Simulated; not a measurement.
# Co (Cobalt) (101): surface energy and levels, part 2 of 4

This session takes Co (Cobalt) and sets out to relax the bulk, then compute energy, relaxation and work function or band edges of the (101) face.

DFT PBE, scalar-relativistic, plane waves, PAW. Earlier steps stand in the parts before.

## 3. The relaxation

input.yaml reads:

```yaml
crystal:
  lattice:
    - [2.5074, 0.0, 0.0]
    - [-1.2537, 2.1714720974, 0.0]
    - [0.0, 0.0, 4.0699]
  atoms:
    - { symbol: Co, position: [0.3333333333, 0.6666666667, 0.25], spin: 1.84 }
    - { symbol: Co, position: [0.6666666667, 0.3333333333, 0.75], spin: 1.84 }
basis:
  ecutwfc: 420
kpoints:
  mp_grid: { grid: [21, 21, 10] }
hamiltonian:
  xc: pbe
scf:
  occupations: { method: gaussian, width: 0.1 }
output:
  forces: true
  stress: true
  eigenvalues: true
  populations: true
magnetization:
  spin_polarized: true
relax:
  adjacent_minimum: "off"
  f_tol: 0.005
  max_steps: 80
  cell: { stress_tol: 0.05 }
```

Started as:

```console
dft run input.yaml --threads 4 --pin off --max-ram 10240MiB --backend cpu --events-out ev --progress --plain --runs-dir out
```

The log of the run:

```text
Warning: RAYON_NUM_THREADS=4 ignored (pool sized by the plan → 4); use --threads N
Engine: dft, x86_64-unknown-linux-gnu
Pseudopotentials: kind: paw
Pseudopotential: Co, paw, valence charge 17, recommended cutoff 420 eV (normal), Co.paw
Functional definition: PBE
  parameter kappa = 0.804
  parameter beta = 0.06672455060314922
  exchange = pbe_x(kappa = kappa, mu = beta*pi^2/3)
  correlation = pbe_c(beta = beta)
Crystal: 2 atoms, lattice volume = 22.160 Å³
Basis set: ecut = 420 eV, 415 PW (Γ), exchange–correlation on 36×36×60 points (8 copies of the dense FFT grid, shifted against one another)
Bands: 23, of which v1, the nominal top of the filled ones, is band 17 counted from 1 (16 counted from 0)
Symmetry: 24 space group operations
Space group: P63/mmc (ITA 194), of the structure as read, at distance tolerance 2.8e-5 Å
Magnetic group: BNS 194.263 (UNI 1493), of the structure as read, at distance tolerance 2.8e-5 Å
k-points: 288 of 4410
Non-local potential: Co, projectors of the file, l = 0: 3, l = 1: 2, l = 2: 3, l = 3: 1
PAW form: soft (Blöchl's): semilocal exchange-correlation on the pseudo side does not see the compensation charge
PAW one-centre angular grid: Co, 590 points (default); XC on 64 Gauss nodes
Initial density: superposition of atomic densities (chi_scale 0.1, normalization cell)
Starting moments: Σ|m| = 3.68 μB on 2 of 2 sites
Initial wavefunctions: pseudopotential atomic-orbital guess
Functional: x = pbe(κ = 0.804, μ = 0.2195149727645171), c = pbe(β = 0.06672455060314922)
SCF iter   1: F=—  HF=-10251.692237 eV  |F-HF|=—  |Δ(HF+E_count)|=         —  Δρ=9.60e-2 (↑3.50e-2 ↓9.60e-2)  dr2=2.18e0  dr2_m=1.99e-1  M=3.462 μB ∫|m|=3.611 μB  β_m=0.30  ethr=3.10e-3  ⟨swp⟩=4.9  Hψ=48568  notcnv=0
Mixer restart at iter 1: flushing history
preconditioner: auto → none  [metal: Δε(μ)=0.002 eV  Ē_g=8.958 eV  σ=0.100 eV  W_gap=0.01  n_scr=8 (ndim 8)  ℏωp=33.5 eV  f_vac=0.000  D(μ)=1.78/eV (n_scr^D=22)  sad-step TF]
SCF iter   2: F=—  HF=-10251.029774 eV  |F-HF|=—  |Δ(HF+E_count)|=   6.62e-1  Δρ=4.04e-2 (↑1.71e-2 ↓4.04e-2)  dr2=1.43e-1  dr2_m=1.54e-1  M=3.465 μB ∫|m|=3.660 μB  β_m=0.37  ethr=3.10e-3  ⟨swp⟩=2.6  Hψ=24194  notcnv=0  defer=777
SCF iter   3: F=—  HF=-10251.609862 eV  |F-HF|=—  |Δ(HF+E_count)|=         —  Δρ=2.11e-2 (↑2.11e-2 ↓1.08e-2)  dr2=1.20e-2  dr2_m=4.82e-2  M=3.412 μB ∫|m|=3.663 μB  β_m=0.37  ethr=4.21e-4  ⟨swp⟩=2.0  Hψ=16397  notcnv=0  defer=778
Mixer restart at iter 3: flushing history
SCF iter   4: F=—  HF=-10251.935641 eV  |F-HF|=—  |Δ(HF+E_count)|=   3.26e-1  Δρ=1.30e-2 (↑1.30e-2 ↓4.66e-3)  dr2=9.89e-3  dr2_m=1.45e-2  M=3.369 μB ∫|m|=3.644 μB  β_m=0.61  ethr=3.54e-5  ⟨swp⟩=2.5  Hψ=25712  notcnv=0  defer=778
SCF iter   5: F=—  HF=-10252.267833 eV  |F-HF|=—  |Δ(HF+E_count)|=   3.32e-1  Δρ=3.18e-3 (↑2.81e-3 ↓3.18e-3)  dr2=4.59e-3  dr2_m=5.52e-4  M=3.302 μB ∫|m|=3.623 μB  β_m=0.80  ethr=2.91e-5  ⟨swp⟩=2.0  Hψ=26383  notcnv=0  defer=766
SCF iter   6: F=—  HF=-10252.301539 eV  |F-HF|=—  |Δ(HF+E_count)|=   3.37e-2  Δρ=1.21e-3 (↑1.21e-3 ↓6.90e-4)  dr2=3.14e-5  dr2_m=1.73e-4  M=3.273 μB ∫|m|=3.613 μB  β_m=0.74  ethr=1.35e-5  ⟨swp⟩=2.0  Hψ=26572  notcnv=0  defer=739
SCF iter   7: F=—  HF=-10252.301616 eV  |F-HF|=—  |Δ(HF+E_count)|=   7.73e-5  Δρ=1.47e-3 (↑8.12e-4 ↓1.47e-3)  dr2=6.46e-4  dr2_m=3.60e-5  M=3.272 μB ∫|m|=3.612 μB  β_m=0.74  ethr=9.24e-8  ⟨swp⟩=2.0  Hψ=23731  notcnv=0  defer=739
SCF iter   8: F=—  HF=-10252.301830 eV  |F-HF|=—  |Δ(HF+E_count)|=   2.14e-4  Δρ=5.17e-4 (↑1.61e-4 ↓5.17e-4)  dr2=4.69e-5  dr2_m=1.35e-5  M=3.270 μB ∫|m|=3.611 μB  β_m=0.87  ethr=9.24e-8  ⟨swp⟩=2.0  Hψ=23243  notcnv=0  defer=739
SCF iter   9: F=—  HF=-10252.301935 eV  |F-HF|=—  |Δ(HF+E_count)|=   1.05e-4  Δρ=6.25e-5 (↑1.06e-5 ↓6.25e-5)  dr2=5.29e-7  dr2_m=1.82e-7  M=3.268 μB ∫|m|=3.610 μB  β_m=0.84  ethr=9.24e-8  ⟨swp⟩=2.2  Hψ=19422  notcnv=0  defer=739
SCF iter  10: F=—  HF=-10252.301935 eV  |F-HF|=—  |Δ(HF+E_count)|=   4.48e-7  Δρ=9.22e-6 (↑2.50e-6 ↓9.22e-6)  dr2=7.86e-9  dr2_m=5.97e-9  M=3.268 μB ∫|m|=3.610 μB  β_m=0.92  ethr=1.56e-9  ⟨swp⟩=2.0  Hψ=22234  notcnv=0  defer=738
SCF iter  11: F=-10252.301935 eV  HF=-10252.301935 eV  |F-HF|=4.10e-9  |Δ(HF+E_count)|=   6.62e-9  Δρ=4.74e-6 (↑2.55e-6 ↓4.74e-6)  dr2=5.89e-9  dr2_m=2.70e-10  M=3.268 μB ∫|m|=3.610 μB  ethr=2.31e-11  ⟨swp⟩=4.4  Hψ=45079  notcnv=0
SCF 1 converged in 11 iterations: F = -10252.301935 eV  dr2 = 5.89e-9
relax step   1: F+E_penalty+E_count = -10252.30193509 eV  Δ(F+E_penalty+E_count) = +0.000e0 eV  max|allowed force component| = 1.156e-18 eV/Å  Δτ_max = 0.0000 Å  P = -4.013 GPa  Ω = 22.160 Å³  (11 SCF iters, dr2 threshold 1.00e-7 eV, accepted)
Crystal: 2 atoms, lattice volume = 21.921 Å³
Basis set: ecut = 420 eV, 403 PW (Γ), exchange–correlation on 36×36×60 points (8 copies of the dense FFT grid, shifted against one another)
Initial density: handed on by an earlier stage of this run
Starting moments: Σ|m| = 3.68 μB on 2 of 2 sites; this step starts from the density that it was given
Initial wavefunctions: those handed on with the density
iter 1 solved again at ethr=5.35e-6 eV; its pass at ethr=3.10e-3 eV (dr2=1.82e-3 eV) is discarded
SCF iter   1: F=—  HF=-10252.307040 eV  |F-HF|=—  |Δ(HF+E_count)|=         —  Δρ=2.87e-3 (↑2.87e-3 ↓1.25e-3)  dr2=2.18e-3  dr2_m=1.79e-4  M=3.255 μB ∫|m|=3.590 μB  β_m=0.65  ethr=5.35e-6  ⟨swp⟩=2.4  Hψ=62919  notcnv=0
preconditioner: auto → none  [metal: Δε(μ)=0.014 eV  Ē_g=9.431 eV  σ=0.100 eV  W_gap=0.08  n_scr=2 (ndim 8)  ℏωp=33.6 eV  f_vac=0.000  D(μ)=1.74/eV (n_scr^D=22)]
SCF iter   2: F=—  HF=-10252.306944 eV  |F-HF|=—  |Δ(HF+E_count)|=   9.51e-5  Δρ=2.98e-3 (↑2.98e-3 ↓2.58e-3)  dr2=3.23e-3  dr2_m=9.46e-6  M=3.259 μB ∫|m|=3.595 μB  β_m=0.27  ethr=5.35e-6  ⟨swp⟩=2.0  Hψ=24387  notcnv=0
SCF iter   3: F=—  HF=-10252.306197 eV  |F-HF|=—  |Δ(HF+E_count)|=   7.47e-4  Δρ=8.50e-4 (↑3.50e-4 ↓8.50e-4)  dr2=8.86e-5  dr2_m=2.66e-5  M=3.255 μB ∫|m|=3.591 μB  β_m=0.65  ethr=5.35e-6  ⟨swp⟩=2.3  Hψ=19912  notcnv=0
SCF iter   4: F=—  HF=-10252.306645 eV  |F-HF|=—  |Δ(HF+E_count)|=   4.48e-4  Δρ=3.55e-4 (↑1.17e-4 ↓3.55e-4)  dr2=1.68e-5  dr2_m=9.06e-6  M=3.250 μB ∫|m|=3.587 μB  β_m=0.83  ethr=2.61e-7  ⟨swp⟩=2.0  Hψ=23163  notcnv=0
SCF iter   5: F=—  HF=-10252.306717 eV  |F-HF|=—  |Δ(HF+E_count)|=   7.19e-5  Δρ=1.40e-4 (↑2.80e-5 ↓1.40e-4)  dr2=1.94e-6  dr2_m=1.14e-6  M=3.248 μB ∫|m|=3.585 μB  β_m=0.84  ethr=4.94e-8  ⟨swp⟩=2.4  Hψ=20575  notcnv=0
SCF iter   6: F=—  HF=-10252.306720 eV  |F-HF|=—  |Δ(HF+E_count)|=   3.02e-6  Δρ=3.86e-5 (↑3.86e-5 ↓2.78e-5)  dr2=5.76e-7  dr2_m=1.22e-8  M=3.246 μB ∫|m|=3.583 μB  β_m=0.92  ethr=5.71e-9  ⟨swp⟩=2.0  Hψ=23203  notcnv=0
SCF iter   7: F=—  HF=-10252.306720 eV  |F-HF|=—  |Δ(HF+E_count)|=   5.80e-7  Δρ=2.13e-5 (↑2.13e-5 ↓2.09e-5)  dr2=2.25e-7  dr2_m=5.95e-10  M=3.247 μB ∫|m|=3.583 μB  β_m=0.96  ethr=1.69e-9  ⟨swp⟩=2.1  Hψ=17507  notcnv=0
SCF iter   8: F=—  HF=-10252.306720 eV  |F-HF|=—  |Δ(HF+E_count)|=   1.08e-7  Δρ=2.75e-6 (↑2.30e-6 ↓2.75e-6)  dr2=3.25e-9  dr2_m=3.38e-11  M=3.247 μB ∫|m|=3.584 μB  β_m=0.93  ethr=6.61e-10  ⟨swp⟩=2.2  Hψ=19581  notcnv=0
SCF iter   9: F=-10252.306720 eV  HF=-10252.306720 eV  |F-HF|=1.54e-9  |Δ(HF+E_count)|=   4.54e-9  Δρ=2.64e-6 (↑1.15e-6 ↓2.64e-6)  dr2=1.97e-9  dr2_m=1.44e-10  M=3.247 μB ∫|m|=3.584 μB  ethr=9.57e-12  ⟨swp⟩=1.0  Hψ=38831  notcnv=0
SCF 2 converged in 9 iterations: F = -10252.306720 eV  dr2 = 1.97e-9
relax step   2: F+E_penalty+E_count = -10252.30672022 eV  Δ(F+E_penalty+E_count) = -4.785e-3 eV  max|allowed force component| = 3.701e-17 eV/Å  Δτ_max = 0.0000 Å  P = -1.883 GPa  Ω = 21.921 Å³  energy of the carried Pulay correction = +2.698e-4 eV  (9 SCF iters, dr2 threshold 2.00e-7 eV, accepted)
Crystal: 2 atoms, lattice volume = 21.714 Å³
iter 1 solved again at ethr=4.18e-6 eV; its pass at ethr=3.10e-3 eV (dr2=1.42e-3 eV) is discarded
SCF iter   1: F=—  HF=-10252.308428 eV  |F-HF|=—  |Δ(HF+E_count)|=         —  Δρ=2.65e-3 (↑2.65e-3 ↓1.05e-3)  dr2=1.71e-3  dr2_m=1.72e-4  M=3.234 μB ∫|m|=3.566 μB  β_m=0.65  ethr=4.18e-6  ⟨swp⟩=2.3  Hψ=63142  notcnv=0
preconditioner: auto → none  [metal: Δε(μ)=0.004 eV  Ē_g=9.498 eV  σ=0.100 eV  W_gap=0.02  n_scr=2 (ndim 8)  ℏωp=33.8 eV  f_vac=0.000  D(μ)=1.75/eV (n_scr^D=22)]
SCF iter   2: F=—  HF=-10252.308368 eV  |F-HF|=—  |Δ(HF+E_count)|=   5.97e-5  Δρ=2.66e-3 (↑2.66e-3 ↓2.31e-3)  dr2=2.56e-3  dr2_m=7.18e-6  M=3.238 μB ∫|m|=3.570 μB  β_m=0.27  ethr=4.18e-6  ⟨swp⟩=2.0  Hψ=24158  notcnv=0
SCF iter   3: F=—  HF=-10252.307777 eV  |F-HF|=—  |Δ(HF+E_count)|=   5.92e-4  Δρ=7.70e-4 (↑2.85e-4 ↓7.70e-4)  dr2=6.02e-5  dr2_m=2.68e-5  M=3.235 μB ∫|m|=3.567 μB  β_m=0.65  ethr=4.18e-6  ⟨swp⟩=2.4  Hψ=20712  notcnv=0
SCF iter   4: F=—  HF=-10252.308149 eV  |F-HF|=—  |Δ(HF+E_count)|=   3.73e-4  Δρ=3.39e-4 (↑1.15e-4 ↓3.39e-4)  dr2=1.45e-5  dr2_m=8.39e-6  M=3.230 μB ∫|m|=3.562 μB  β_m=0.83  ethr=1.77e-7  ⟨swp⟩=2.0  Hψ=23166  notcnv=0
SCF iter   5: F=—  HF=-10252.308202 eV  |F-HF|=—  |Δ(HF+E_count)|=   5.28e-5  Δρ=8.45e-5 (↑3.77e-5 ↓8.45e-5)  dr2=4.00e-7  dr2_m=6.32e-7  M=3.227 μB ∫|m|=3.560 μB  β_m=0.83  ethr=4.26e-8  ⟨swp⟩=2.4  Hψ=23242  notcnv=0
SCF iter   6: F=—  HF=-10252.308202 eV  |F-HF|=—  |Δ(HF+E_count)|=   1.17e-7  Δρ=3.37e-5 (↑3.37e-5 ↓3.19e-5)  dr2=5.45e-7  dr2_m=5.38e-9  M=3.226 μB ∫|m|=3.559 μB  β_m=0.90  ethr=1.18e-9  ⟨swp⟩=2.0  Hψ=23216  notcnv=0
SCF iter   7: F=—  HF=-10252.308203 eV  |F-HF|=—  |Δ(HF+E_count)|=   5.60e-7  Δρ=1.99e-5 (↑1.98e-5 ↓1.99e-5)  dr2=1.90e-7  dr2_m=5.69e-10  M=3.227 μB ∫|m|=3.559 μB  β_m=0.95  ethr=1.18e-9  ⟨swp⟩=2.0  Hψ=17982  notcnv=0
SCF iter   8: F=-10252.308203 eV  HF=-10252.308203 eV  |F-HF|=1.90e-8  |Δ(HF+E_count)|=   1.02e-7  Δρ=8.53e-6 (↑4.85e-6 ↓8.53e-6)  dr2=2.32e-8  dr2_m=8.74e-10  M=3.227 μB ∫|m|=3.559 μB  ethr=5.59e-10  ⟨swp⟩=2.3  Hψ=43770  notcnv=0
the search or the solves at the SCF's close seem to have found levels that the self-consistency loop had missed (the run counts 1). By its estimate they hold under 1e-12 electrons; where the run keeps them, the occupations were computed again with them
SCF 3 converged in 8 iterations: F = -10252.308203 eV  dr2 = 2.32e-8
relax step   3: F+E_penalty+E_count = -10252.30820280 eV  Δ(F+E_penalty+E_count) = -1.483e-3 eV  max|allowed force component| = 5.551e-17 eV/Å  Δτ_max = 0.0000 Å  P = +0.064 GPa  Ω = 21.714 Å³  energy of the carried Pulay correction = +5.068e-4 eV  (8 SCF iters, dr2 threshold 2.00e-7 eV, accepted)
[... 10 lines left out ...]
relax step   4: F+E_penalty+E_count = -10252.30819684 eV  Δ(F+E_penalty+E_count) = +5.961e-6 eV  max|allowed force component| = 3.701e-17 eV/Å  Δτ_max = 0.0000 Å  P = +0.002 GPa  Ω = 21.721 Å³  energy of the carried Pulay correction = +4.993e-4 eV  (6 SCF iters, dr2 threshold 1.39e-8 eV, accepted)
Basis set: ecut = 420 eV, 403 PW (Γ), exchange–correlation on 36×36×54 points (8 copies of the dense FFT grid, shifted against one another)
Initial wavefunctions: pseudopotential atomic-orbital guess (no wavefunctions were taken with the density)
iter 1 solved again at ethr=7.51e-9 eV; its pass at ethr=3.10e-3 eV (dr2=2.55e-6 eV) is discarded
SCF iter   1: F=—  HF=-10252.307757 eV  |F-HF|=—  |Δ(HF+E_count)|=         —  Δρ=1.01e-4 (↑7.32e-5 ↓1.01e-4)  dr2=1.53e-6  dr2_m=6.13e-8  M=3.227 μB ∫|m|=3.560 μB  β_m=0.65  ethr=7.51e-9  ⟨swp⟩=3.4  Hψ=90370  notcnv=0
SCF iter   2: F=—  HF=-10252.307757 eV  |F-HF|=—  |Δ(HF+E_count)|=   1.99e-7  Δρ=4.08e-5 (↑4.08e-5 ↓2.19e-5)  dr2=4.41e-7  dr2_m=4.44e-8  M=3.227 μB ∫|m|=3.560 μB  β_m=0.49  ethr=4.51e-9  ⟨swp⟩=2.2  Hψ=21545  notcnv=0
SCF iter   3: F=—  HF=-10252.307757 eV  |F-HF|=—  |Δ(HF+E_count)|=   6.99e-8  Δρ=3.21e-5 (↑3.21e-5 ↓2.82e-5)  dr2=2.69e-7  dr2_m=3.05e-9  M=3.227 μB ∫|m|=3.560 μB  β_m=0.45  ethr=1.30e-9  ⟨swp⟩=2.0  Hψ=22806  notcnv=0
SCF iter   4: F=—  HF=-10252.307757 eV  |F-HF|=—  |Δ(HF+E_count)|=   5.10e-8  Δρ=4.30e-6 (↑1.69e-6 ↓4.30e-6)  dr2=4.98e-9  dr2_m=7.39e-10  M=3.227 μB ∫|m|=3.560 μB  β_m=0.72  ethr=7.92e-10  ⟨swp⟩=2.3  Hψ=19849  notcnv=0
SCF iter   5: F=—  HF=-10252.307757 eV  |F-HF|=—  |Δ(HF+E_count)|=   4.97e-8  Δρ=3.11e-6 (↑1.87e-6 ↓3.11e-6)  dr2=3.37e-10  dr2_m=1.21e-9  M=3.227 μB ∫|m|=3.560 μB  β_m=0.86  ethr=1.47e-11  ⟨swp⟩=2.0  Hψ=21405  notcnv=0
SCF iter   6: F=—  HF=-10252.307757 eV  |F-HF|=—  |Δ(HF+E_count)|=   3.00e-9  Δρ=2.75e-6 (↑2.40e-6 ↓2.75e-6)  dr2=2.81e-9  dr2_m=1.88e-11  M=3.227 μB ∫|m|=3.560 μB  β_m=0.86  ethr=1.00e-12  ⟨swp⟩=3.1  Hψ=26354  notcnv=0
SCF iter   7: F=—  HF=-10252.307757 eV  |F-HF|=—  |Δ(HF+E_count)|=   1.48e-9  Δρ=1.48e-7 (↑1.48e-7 ↓1.15e-7)  dr2=8.29e-12  dr2_m=2.24e-13  M=3.227 μB ∫|m|=3.560 μB  β_m=0.88  ethr=1.00e-12  ⟨swp⟩=2.0  Hψ=23219  notcnv=0
SCF iter   8: F=-10252.307757 eV  HF=-10252.307757 eV  |F-HF|=9.09e-12  |Δ(HF+E_count)|=  2.73e-11  Δρ=1.72e-7 (↑8.35e-8 ↓1.72e-7)  dr2=8.52e-12  dr2_m=5.22e-13  M=3.227 μB ∫|m|=3.560 μB  ethr=1.00e-12  ⟨swp⟩=4.0  Hψ=53805  notcnv=0
SCF 5 converged in 8 iterations: F = -10252.307757 eV  dr2 = 8.52e-12
relax step   5: F+E_penalty+E_count = -10252.30775733 eV  Δ(F+E_penalty+E_count) = +4.395e-4 eV  max|allowed force component| = 2.776e-17 eV/Å  Δτ_max = 0.0000 Å  P = -0.023 GPa  Ω = 21.721 Å³  stress off target by 3.40e-2 GPa  SCF on the basis re-selected at this cell (its energy is not comparable with the rows above)  (8 SCF iters)
basis re-selected at this cell: Δ(F+E_penalty+E_count) = +4.395e-4 eV, ΔP = -0.025 GPa vs the last step (what re-selecting the basis moved, of the pressure what is left beyond the Pulay correction that the steps carried, after the strain that the cell walked since its last selection, with what the two solves' SCF thresholds leave and, on support functions, any second-order correction that the steps lacked; it is no measure of the basis error at this ecutwfc). The dense FFT grid was sized anew with the basis: this SCF ran on 18×18×27 points, the steps before it on 18×18×30, so part of this shift can come from that change (see relax.cell in the input reference). This SCF's stress stands 3.40e-2 GPa from its target on what of the cell is left free (relax.cell.stress_tol is 5.00e-2 GPa) and its largest allowed force component is 2.78e-17 eV/Å (relax.f_tol is 5.00e-3 eV/Å): within both
SCF converged after 8 iterations
Magnetization: 3.2272 μB (18.6136 up, 15.3864 down)
Absolute magnetization: 3.5611 μB (∫|ρ↑−ρ↓|, with the PAW one-centre terms)
Spin contamination: 0.0568 ħ² per cell (⟨S²⟩ above its minimum at these occupations)
Per-site moments (μB) at R_I (Å): [(1.6901936652718732, 1.0220822877493883), (1.690193665271873, 1.0220822877493883)]
Free energy (F): -10252.307757 eV
Harris-Foulkes:  -10252.307757 eV  (|F-HF|=9.09e-12)
Internal energy: -10252.298930 eV  (E = F + TS)
E sigma→0 (E₀):  -10252.303344 eV
Entropy (-TS):   -0.008827 eV (-4.414 meV/atom)
Fermi energy:    18.670618 eV
--- Per-component energies (eV) ---
  E_band       = -488.610157
  E_kinetic    = 907.211467
  E_local      = -5667.608946  (includes V_loc(G=0)·N_el)
  E_nonlocal   = 908.173457
  E_hartree    = 2375.445459
  E_xc         = -318.012570
  E_vxc        = -410.375734  (∫ρ·V_xc dr)
  E_paw        = -3030.235080  (= ΣΔE_a)
  E_vpaw       = -976.901195  (= ΣTr[D̂ρ^β])
  E_aug_tail   = 0.000163  (compensation charges beyond the density's cutoff)
  E_ewald      = -5427.272880
  E_smearing   = -0.008827  (= −TS)
  E_closure    = -0.000000  (closes the sum)
  Σ components = -10252.307757   (vs F -10252.307757, Δ=0.00e0)
--- Forces (eV/Å), atoms counted from 1 ---
  atom   1  Co    -0.00000000     0.00000000     0.00000000
  atom   2  Co     0.00000000    -0.00000000     0.00000000
  max |Σ_I F_I| component: 4.63e-18 eV/Å
--- Stress (GPa, compression-positive) ---
       -0.017169      -0.000000       0.000000
       -0.000000      -0.017169       0.000000
        0.000000       0.000000      -0.033989
  P = ⅓ Tr σ = -0.0228 GPa (-0.228 kbar)
--- Band table (eV; the first three rows and the last of 576) ---
  k-point 0 ↑: bands = ["-77.3985", "-77.3416", "-40.7965", "-40.5148", "-40.5148", "-40.4678", "-40.4670", "-40.4670", "9.6558", "13.4911", "16.0474", "16.0685", "16.0685", "16.3835", "16.3835", "16.7301", "16.7301", "17.8408", "17.8408", "18.4958", "24.9603", "40.4346", "42.8241"]
  k-point 1 ↑: bands = ["-77.3971", "-77.3430", "-40.7885", "-40.5137", "-40.5137", "-40.4760", "-40.4682", "-40.4682", "9.7570", "13.4701", "16.0208", "16.0393", "16.0393", "16.3554", "16.3554", "16.7954", "16.7954", "17.8358", "17.8358", "18.0871", "25.5673", "40.4011", "42.9136"]
  k-point 2 ↑: bands = ["-77.3931", "-77.3471", "-40.7655", "-40.5103", "-40.5103", "-40.4996", "-40.4716", "-40.4716", "10.0563", "13.3770", "15.9472", "15.9853", "15.9853", "16.2801", "16.2801", "16.9541", "16.9541", "17.2181", "17.8143", "17.8143", "27.0579", "40.1270", "41.2399"]
  k-point 287 ↓: bands = ["-75.2608", "-75.2608", "-38.7180", "-38.7180", "-38.6452", "-38.6452", "-38.4999", "-38.4999", "16.0581", "16.0581", "16.1346", "16.1346", "16.9090", "16.9090", "18.5021", "18.5021", "19.7768", "19.7768", "24.9461", "24.9461", "26.6430", "26.6430", "28.8052"]
--- Relaxed structure (4 steps of the walk, 4 accepted, 1 SCFs on fresh bases) ---
  F+E_penalty+E_count = -10252.30775733 eV   max|allowed force component| = 2.776e-17 eV/Å   (the final SCF, on the basis selected at the relaxed cell)
  cell:  # Å, volume = 21.7209 Å³
    - [2.49376855352563, 0.0, 0.0]
    - [-1.246884276762815, 2.1596669185119692, 0.0]
    - [0.0, 0.0, 4.033068123459074]
  atoms:
    - { symbol: Co, position: [0.3333333333333333, 0.6666666666666666, 0.25] }
    - { symbol: Co, position: [0.6666666666666665, 0.3333333333333333, 0.75] }
--- Löwdin populations: 2 sites ---
  site symbol       q [e]    m [muB]
     0     Co     16.7806     1.6792
     1     Co     16.7806     1.6792
  spilling = 0.012904 (of n_electrons = 34.000000)
```

Wall time 46 s (4 threads of Intel Xeon Platinum 8259CL at 2.50GHz (Skylake/Cascade Lake), shared host); peak memory 0.61 GiB.

Step by step:

```csv
step,energy from step 1 (eV/cell),largest force component (eV/Å),pressure (GPa),volume (Å³)
1,0.0000,0.0000,-4.01,22.16
2,-0.0048,0.0000,-1.88,21.92
3,-0.0063,0.0000,0.06,21.71
4,-0.0063,0.0000,0.00,21.72
5,-0.0058,0.0000,-0.02,21.72
```

Step 1 is the start. Step 5 repeats the geometry before it on a plane-wave basis chosen anew for that cell, so its energy need not be comparable with the rows above.

|  | before | after | change |
| --- | --- | --- | --- |
| a (Å) | 2.507 | 2.494 | -0.5 % |
| b (Å) | 2.507 | 2.494 | -0.5 % |
| c (Å) | 4.070 | 4.033 | -0.9 % |
| volume (Å³/atom) | 11.08 | 10.86 | -2.0 % |
| shortest distance (Å) | 2.497 | 2.478 | -0.8 % |
| space group (0.01 Å) | P6_3/mmc | P6_3/mmc | same |

Forces and stress were held to the start's 24 operations: a distortion of lower symmetry was not tested.

Site by site:

| atom | moment in the atom's sphere (μB) | Löwdin electrons |
| --- | --- | --- |
| Co1 | 1.69 | 16.78 |
| Co2 | 1.69 | 16.78 |

The Löwdin counts miss 0.44 of the 34 electrons, which the atomic orbitals do not span, so they are no charges.

(Continued in part 3 of 4.)
